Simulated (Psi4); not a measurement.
**One shape, several levels: triplet HNO2**

Aim: a comparison of 6 runs (UHF/STO-3G, UHF/3-21G, UB3LYP/6-31G*, U-wB97X-V/def2-TZVP, UDSD-PBEP86/def2-TZVP) of triplet HNO2. 

The results are computed with Psi4 1.11.

**What is known from experiment.**

Nitrous acid has planar trans and cis conformers, which need separate calculations. For the ideal gas at 0 K, a reference work gives formation enthalpies from the elements of $-17.37 \pm 0.32$ kcal/mol (trans) and $-16.85 \pm 0.32$ kcal/mol (cis) [1]. Another compilation gives $-78.66$ and $-76.57$ kJ/mol, respectively, for the gas [2]; these fit room temperature rather than 0 K, since the thermal shift makes the formation enthalpy more negative by roughly 6 kJ/mol. Both place trans lower, by $0.52$ kcal/mol [1] and $2.09$ kJ/mol [2]. Zero-point energy makes the 0 K formation enthalpies less negative than static reaction energies, by roughly 5 kcal/mol. The total dipole moment of the gas-phase cis conformer is compiled as $1.423$ D [4].

Infrared spectra were taken at 11 K in solid argon, on material sublimed from electron-irradiated ice and redeposited with the argon; both conformers were identified by comparison with literature band positions [3]. The trans lines include the O–H stretch at $3568.4$ cm$^{-1}$, the N=O stretch at $1688.1$ cm$^{-1}$ and, as the lower member of a close pair, the N–O–H bend at $1263.8$ cm$^{-1}$ [3]. For cis, the N=O stretch lies at $1632.8$ cm$^{-1}$ and the N–O stretch at $850.2$ cm$^{-1}$ [3]. These are anharmonic fundamentals of a molecule held in a matrix. A harmonic calculation should place the O–H stretch higher, by roughly 200 cm$^{-1}$, mostly through anharmonicity, with a smaller contribution from the lowering of this mode by argon.

Sources

[1] a printed reference work, on enthalpies of formation of small gas molecules
[2] a printed reference work, on thermochemical data and chemical exergy of inorganic compounds
[3] "VIZSLA -- Versatile Ice Zigzag Sublimation Setup for Laboratory Astrochemistry" (2021, arXiv:2107.00445)
[4] a printed reference work, on electric dipole moments of small molecules

This is context; the session makes no direct comparison.

## (1) Starting point

HNO2 has 4 atoms, charge 0, and is taken as a triplet. SMILES of the parent species: `O=NO`. The shape is that of a PBE0-D4/def2-TZVP optimisation. That shape belongs to the parent species and isn't relaxed for this state.

Bond lengths: O1–N2 1.162 Å, N2–O3 1.397 Å, O3–H4 0.967 Å. Angles: O1–N2–O3 111.2°, N2–O3–H4 102.9°.

## (2) Energy and gradient at UHF/STO-3G (run 1)

job.json reads:

```json
{
  "schema_name": "qcschema_input",
  "schema_version": 1,
  "molecule": {
    "schema_name": "qcschema_molecule",
    "schema_version": 2,
    "symbols": ["O", "N", "O", "H"],
    "geometry": [0.78168521, 0.08925176, 2.71602777, 0.60499582, -0.79255114, 0.71312595, -0.68530918, 0.82138836, -0.93097358, -0.70135295, -0.11808899, -2.49818014],
    "molecular_charge": 0,
    "molecular_multiplicity": 3,
    "fix_symmetry": "c1"
  },
  "driver": "gradient",
  "model": {
    "method": "hf",
    "basis": "STO-3G"
  },
  "keywords": {
    "reference": "uhf",
    "puream": true,
    "e_convergence": 1e-09,
    "d_convergence": 1e-08,
    "scf_type": "pk",
    "maxiter": 100,
    "scf_properties": ["WIBERG_LOWDIN_INDICES", "MAYER_INDICES", "QUADRUPOLE"]
  }
}
```

Command:

```console
$ psi4 --qcschema job.json -n 1 --memory 2200MB
```

stdout:

```text
[...]
  Running in c1 symmetry.
[...]
  Nuclear repulsion =   70.553867082187708
[...]
  Multiplicity = 3
[...]
  Nalpha       = 13
  Nbeta        = 11
[...]
    Number of basis functions: 16
[...]
   @UHF iter   1:  -201.78223474657651   -1.37514e+00   1.91232e-02 DIIS/ADIIS
[...]
   @UHF iter  18:  -201.86948462218174   -1.42109e-13   3.28901e-09 DIIS
[...]
   @S^2 Observed:                2.020890489E+00
[...]
    Orbital Energies [Eh]
    ---------------------
    Alpha Occupied:
       1A    -20.438627     2A    -20.363947     3A    -15.463184
       4A     -1.581543     5A     -1.357114     6A     -0.909261
       7A     -0.732578     8A     -0.715837     9A     -0.632706
      10A     -0.557671    11A     -0.497025    12A     -0.390221
      13A     -0.285916
    Alpha Virtual:
      14A      0.517470    15A      0.612021    16A      0.871666
    Beta Occupied:
[...]
  @UHF Final Energy:  -201.86948462218174
   => Energetics <=
    Nuclear Repulsion Energy =             70.5538670821877076
    One-Electron Energy =                -418.6137964526473638
    Two-Electron Energy =                 146.1904447482779119
    Total Energy =                       -201.8694846221817443
  UHF NO Occupations:
  HONO-2 :   11  A 1.9904274
  HONO-1 :   12  A 1.0000000
[...]
 Multipole Moments:
 ------------------------------------------------------------------------------------
     Multipole            Electronic (a.u.)      Nuclear  (a.u.)        Total (a.u.)
 ------------------------------------------------------------------------------------
 L = 1.  Multiply by 2.5417464519 to convert [e a0] to [Debye]
 Dipole X            :          0.3369247           -0.4475488           -0.1106240
 Dipole Y            :         -0.0296359           -0.0906441           -0.1202800
 Dipole Z            :          1.0608875           -1.6187798           -0.5578923
 Magnitude           :                                                    0.5813337
 L = 2.  Multiply by 1.3450342976 to convert [e a0^2] to [Debye ang]
 Quadrupole XX       :        -21.8088618           10.9357497          -10.8731122
 Quadrupole XY       :          7.9520098           -7.5074382            0.4445715
[...]
  -Total Gradient:
     Atom            X                  Y                   Z
    ------   -----------------  -----------------  -----------------
       1       -0.028497146488    -0.125317791372    -0.295787710869
       2        0.004120728957     0.155281480556     0.263878026069
       3        0.026456453490    -0.051942823340     0.003323976830
       4       -0.002080035959     0.021979134155     0.028585707970
[...]
```

The result, in JSON:

```text
{
 "driver": "gradient",
 "model": {
  "method": "hf",
  "basis": "STO-3G"
 },
 "success": true,
 "return_result": [-0.028497146487686295, -0.1253177913715115, -0.2957877108693799, 0.0041207289572140066, 0.15528148055622693, 0.26387802606927313, 0.026456453489775406, -0.05194282334009709, 0.0033239768303137684, -0.0020800359592448255, 0.02197913415534211, 0.028585707969977225],
 "properties": {
  "calcinfo_nbasis": 16,
  "calcinfo_nmo": 16,
  "calcinfo_nalpha": 13,
  "calcinfo_nbeta": 11,
  "calcinfo_natom": 4,
  "nuclear_repulsion_energy": 70.55386708218771,
  "return_energy": -201.86948462218174,
  "return_gradient": [-0.028497146487686295, -0.1253177913715115, -0.2957877108693799, 0.0041207289572140066, 0.15528148055622693, 0.26387802606927313, 0.026456453489775406, -0.05194282334009709, 0.0033239768303137684, -0.0020800359592448255, 0.02197913415534211, 0.028585707969977225],
  "scf_one_electron_energy": -418.61379645264736,
  "scf_two_electron_energy": 146.1904447482779,
  "scf_dipole_moment": [-0.11062404370023071, -0.12028001691857243, -0.5578923308475037],
  "scf_total_energy": -201.86948462218174,
  "scf_total_gradient": [-0.028497146487686295, -0.1253177913715115, -0.2957877108693799, 0.0041207289572140066, 0.15528148055622693, 0.26387802606927313, 0.026456453489775406, -0.05194282334009709, 0.0033239768303137684, -0.0020800359592448255, 0.02197913415534211, 0.028585707969977225],
  "scf_iterations": 18
 }
}
```

Run time: 2 s. Hardware: 1 thread of Intel Xeon Platinum 8259CL at 2.50GHz (Skylake/Cascade Lake), shared host; peak memory 0.18 GiB.

## (3) The energy at UHF/3-21G (run 2)

calc.py reads:

```python
import psi4

psi4.set_memory(2200000000)
psi4.set_num_threads(1)
psi4.core.set_output_file('output.dat', False)

m = psi4.geometry("""
0 3
O      0.413650     0.047230     1.437260
N      0.320150    -0.419400     0.377370
O     -0.362650     0.434660    -0.492650
H     -0.371140    -0.062490    -1.321980
symmetry c1
""")

psi4.set_options({
    'reference': 'uhf',
    'puream': True,
    'e_convergence': 1e-09,
    'd_convergence': 1e-08,
    'scf_type': 'pk',
    'maxiter': 100,
})

energy_value, wavefunction = psi4.energy('scf/3-21G', return_wfn=True)
print(f'total energy {energy_value:.8f} hartree = {energy_value * 27.211386:.5f} eV')
```

Command:

```console
$ python calc.py
```

output.dat:

```text
[...]
  Running in c1 symmetry.
[...]
  Nuclear repulsion =   70.553867106049779
[...]
  Multiplicity = 3
[...]
  Nalpha       = 13
  Nbeta        = 11
[...]
    Number of basis functions: 29
[...]
   @UHF iter   1:  -203.31617010590404   -4.93180e-01   1.41273e-02 ADIIS/DIIS
[...]
   @UHF iter  19:  -203.41802777004341   -1.10845e-12   7.33491e-09 DIIS
[...]
   @S^2 Observed:                2.033620199E+00
[...]
    Orbital Energies [Eh]
    ---------------------
    Alpha Occupied:
       1A    -20.588880     2A    -20.547987     3A    -15.636242
       4A     -1.665546     5A     -1.439170     6A     -0.983371
       7A     -0.815110     8A     -0.800907     9A     -0.731797
      10A     -0.644897    11A     -0.596989    12A     -0.495954
      13A     -0.389405
    Alpha Virtual:
      14A      0.244765    15A      0.371165    16A      0.592299
      17A      1.193065    18A      1.269153    19A      1.327453
      20A      1.372564    21A      1.639984    22A      1.724837
      23A      1.757925    24A      1.784465    25A      1.880958
[...]
  @UHF Final Energy:  -203.41802777004341
   => Energetics <=
    Nuclear Repulsion Energy =             70.5538671060497791
    One-Electron Energy =                -419.1196821075981802
    Two-Electron Energy =                 145.1477872315049922
    Total Energy =                       -203.4180277700434090
  UHF NO Occupations:
  HONO-2 :   11  A 1.9872582
  HONO-1 :   12  A 1.0000000
[...]
 Multipole Moments:
 ------------------------------------------------------------------------------------
     Multipole            Electronic (a.u.)      Nuclear  (a.u.)        Total (a.u.)
 ------------------------------------------------------------------------------------
 L = 1.  Multiply by 2.5417464519 to convert [e a0] to [Debye]
 Dipole X            :          0.3552445           -0.4475488           -0.0923043
 Dipole Y            :         -0.2593299           -0.0906441           -0.3499740
 Dipole Z            :          0.7509020           -1.6187798           -0.8678778
 Magnitude           :                                                    0.9403265
[...]
```

On the terminal:

```text
total energy -203.41802777 hartree = -5535.28647 eV
```

It took 2.1 s on 1 thread of Intel Xeon Platinum 8259CL at 2.50GHz (Skylake/Cascade Lake), shared host; peak memory 0.18 GiB.

## (4) Energy and forces at UB3LYP/6-31G(d) (spherical functions) (run 3)

hno2.inp reads:

```
memory 2.2 GB

molecule mol {
  0 3
  O
  N 1 1.161832
  O 2 1.397344 1 111.21317
  H 3 0.966964 2 102.94714 1 -179.99954
  units angstrom
  symmetry c1
}

set basis 6-31G*
set reference uks
set puream true
set e_convergence 1e-09
set d_convergence 1e-08
set scf_type pk
set dft_radial_points 99
set dft_spherical_points 590
set maxiter 100

gradient('b3lyp')
```

Command:

```console
$ psi4 hno2.inp hno2.out -n 1
```

hno2.out:

```text
[...]
  Running in c1 symmetry.
[...]
  Nuclear repulsion =   70.553842733115431
[...]
  Multiplicity = 3
[...]
  Nalpha       = 13
  Nbeta        = 11
[...]
    Number of basis functions: 44
[...]
   @UKS iter   1:  -205.52160016791834   -1.69391e-01   1.01394e-02 ADIIS/DIIS
[...]
   @UKS iter  14:  -205.59968370009932    0.00000e+00   5.14750e-09 DIIS
[...]
   @S^2 Observed:                2.007095126E+00
[...]
    Orbital Energies [Eh]
    ---------------------
    Alpha Occupied:
       1A    -19.236002     2A    -19.228754     3A    -14.465499
       4A     -1.245221     5A     -1.081516     6A     -0.704568
       7A     -0.590720     8A     -0.530653     9A     -0.523863
      10A     -0.436822    11A     -0.372358    12A     -0.318312
      13A     -0.179028
    Alpha Virtual:
      14A      0.057660    15A      0.137589    16A      0.332202
      17A      0.619161    18A      0.644291    19A      0.666825
      20A      0.731626    21A      0.782314    22A      0.839148
      23A      0.886816    24A      0.904029    25A      0.908020
[...]
  @UKS Final Energy:  -205.59968370009932
   => Energetics <=
    Nuclear Repulsion Energy =             70.5538427331154310
    One-Electron Energy =                -421.2261443460051851
    Two-Electron Energy =                 164.8116876178613666
    DFT Exchange-Correlation Energy =     -19.7390697050709143
    Empirical Dispersion Energy =           0.0000000000000000
    VV10 Nonlocal Energy =                  0.0000000000000000
    Total Energy =                       -205.5996837000993196
[...]
 Multipole Moments:
 ------------------------------------------------------------------------------------
     Multipole            Electronic (a.u.)      Nuclear  (a.u.)        Total (a.u.)
 ------------------------------------------------------------------------------------
 L = 1.  Multiply by 2.5417464519 to convert [e a0] to [Debye]
 Dipole X            :          0.0000016           -0.0000069           -0.0000054
 Dipole Y            :          0.5660425           -0.6550151           -0.0889725
 Dipole Z            :         -0.6348042            1.5491681            0.9143639
 Magnitude           :                                                    0.9186825
[...]
  -Total Gradient:
     Atom            X                  Y                   Z
    ------   -----------------  -----------------  -----------------
       1       -0.000000036034    -0.023457087311     0.132078541399
       2        0.000000025844    -0.001922299109    -0.099372072065
       3       -0.000000006609     0.023948843535    -0.024431736901
       4        0.000000016597     0.001433974771    -0.008278533004
[...]
```

It took 14 s on 1 thread of Intel Xeon Platinum 8259CL at 2.50GHz (Skylake/Cascade Lake), shared host; peak memory 0.49 GiB.

Runs 4 to 5 aren't shown in full; the table further down has their settings and results.

## (5) The energy at UDSD-PBEP86/def2-TZVP (density fitting for correlation) (run 6)

hno2.xyz reads:

```xyz
4
HNO2
O      0.413650     0.047230     1.437260
N      0.320150    -0.419400     0.377370
O     -0.362650     0.434660    -0.492650
H     -0.371140    -0.062490    -1.321980
```

run_ase.py reads:

```python
import numpy as np
from ase.calculators.psi4 import Psi4
from ase.io import read

a = read('hno2.xyz')
calc = Psi4(atoms=a, method='dsd-pbep86', basis='def2-TZVP', memory='2200MB', num_threads=1, charge=0, multiplicity=3, label='calc', reference='uks')
calc.psi4.set_options({'puream': True, 'e_convergence': 1e-09, 'd_convergence': 1e-08, 'scf_type': 'pk', 'dft_radial_points': 99, 'dft_spherical_points': 590, 'num_frozen_docc': 3, 'maxiter': 100})
a.calc = calc

print(f'energy: {a.get_potential_energy():.6f} eV')
```

Command:

```console
$ python run_ase.py
```

calc.dat:

```text
[...]
  Running in c1 symmetry.
[...]
  Nuclear repulsion =   70.553867106049779
[...]
  Multiplicity = 3
[...]
  Nalpha       = 13
  Nbeta        = 11
[...]
    Number of basis functions: 99
[...]
   @UKS iter   1:  -204.98040700372906   -4.60239e-01   4.36784e-03 ADIIS/DIIS
[...]
   @UKS iter  17:  -205.06367688907690   -6.11067e-12   6.22697e-09 DIIS
[...]
   @S^2 Observed:                2.030857378E+00
[...]
    Orbital Energies [Eh]
    ---------------------
    Alpha Occupied:
       1A    -20.176104     2A    -20.153463     3A    -15.275013
       4A     -1.514481     5A     -1.320977     6A     -0.904457
       7A     -0.750296     8A     -0.714751     9A     -0.684041
      10A     -0.589162    11A     -0.531474    12A     -0.457358
      13A     -0.326512
    Alpha Virtual:
      14A      0.093298    15A      0.238849    16A      0.284225
      17A      0.384644    18A      0.401494    19A      0.422935
      20A      0.467001    21A      0.507467    22A      0.515097
      23A      0.549994    24A      0.568232    25A      0.614764
[...]
  @UKS Final Energy:  -205.06367688907690
   => Energetics <=
    Nuclear Repulsion Energy =             70.5538671060497791
    One-Electron Energy =                -421.0190540135072297
    Two-Electron Energy =                 152.3417980074202944
    DFT Exchange-Correlation Energy =      -6.9402879890397369
    Empirical Dispersion Energy =           0.0000000000000000
    VV10 Nonlocal Energy =                  0.0000000000000000
    Total Energy =                       -205.0636768890769019
[...]
 Multipole Moments:
 ------------------------------------------------------------------------------------
     Multipole            Electronic (a.u.)      Nuclear  (a.u.)        Total (a.u.)
 ------------------------------------------------------------------------------------
 L = 1.  Multiply by 2.5417464519 to convert [e a0] to [Debye]
 Dipole X            :          0.3390377           -0.4475488           -0.1085111
 Dipole Y            :         -0.1957486           -0.0906441           -0.2863927
 Dipole Z            :          0.8000637           -1.6187798           -0.8187161
 Magnitude           :                                                    0.8741233
[...]
```

Standard output:

```text
energy: -5588.888463 eV
```

It took 22 s on 1 thread of Intel Xeon Platinum 8259CL at 2.50GHz (Skylake/Cascade Lake), shared host; peak memory 0.97 GiB.

## (6) The series

```
run                                                    level      task         integration grid  energy (Eh)  dipole moment (D)  HOMO energy (eV)  LUMO energy (eV)  wall time
  1                                               UHF/STO-3G  gradient                        –  -201.869485               1.48             -7.78              6.02        2 s
  2                                                UHF/3-21G    energy                        –  -203.418028               2.39            -10.60              1.90      2.1 s
  3                      UB3LYP/6-31G* (spherical functions)  gradient  99 radial × 590 angular  -205.599684               2.34             -4.87             -4.33       14 s
  4                      UB3LYP/6-31G* (Cartesian functions)  gradient  99 radial × 590 angular  -205.604058               2.33             -4.89             -4.37       15 s
  5                                      U-wB97X-V/def2-TZVP    energy  99 radial × 590 angular  -205.633408               2.31             -8.06             -2.03       80 s
  6  UDSD-PBEP86/def2-TZVP (density fitting for correlation)    energy  99 radial × 590 angular  -205.387864                  –             -8.88             -1.13       22 s
```

## (7) Outcome

| quantity | value |
| --- | --- |
| run 6: total energy | -205.38786 Eh |
| run 6: HOMO energy (SCF part's orbitals) (highest over α and β) | -8.88 eV |
| run 6: LUMO energy (SCF part's orbitals) (lowest over α and β) | -1.13 eV |
| run 6: ⟨S²⟩ | 2.031 |

**Reading.** Over runs 1, 2, 3, 4, 5 the dipole moment (its size) runs from 1.48 D (UHF/STO-3G) to 2.39 D (UHF/3-21G). Totals of different functionals can't be ranked against each other. In run 1 the basis is minimal, so the values are rough. All runs together took 2.3 min, the longest 80 s.
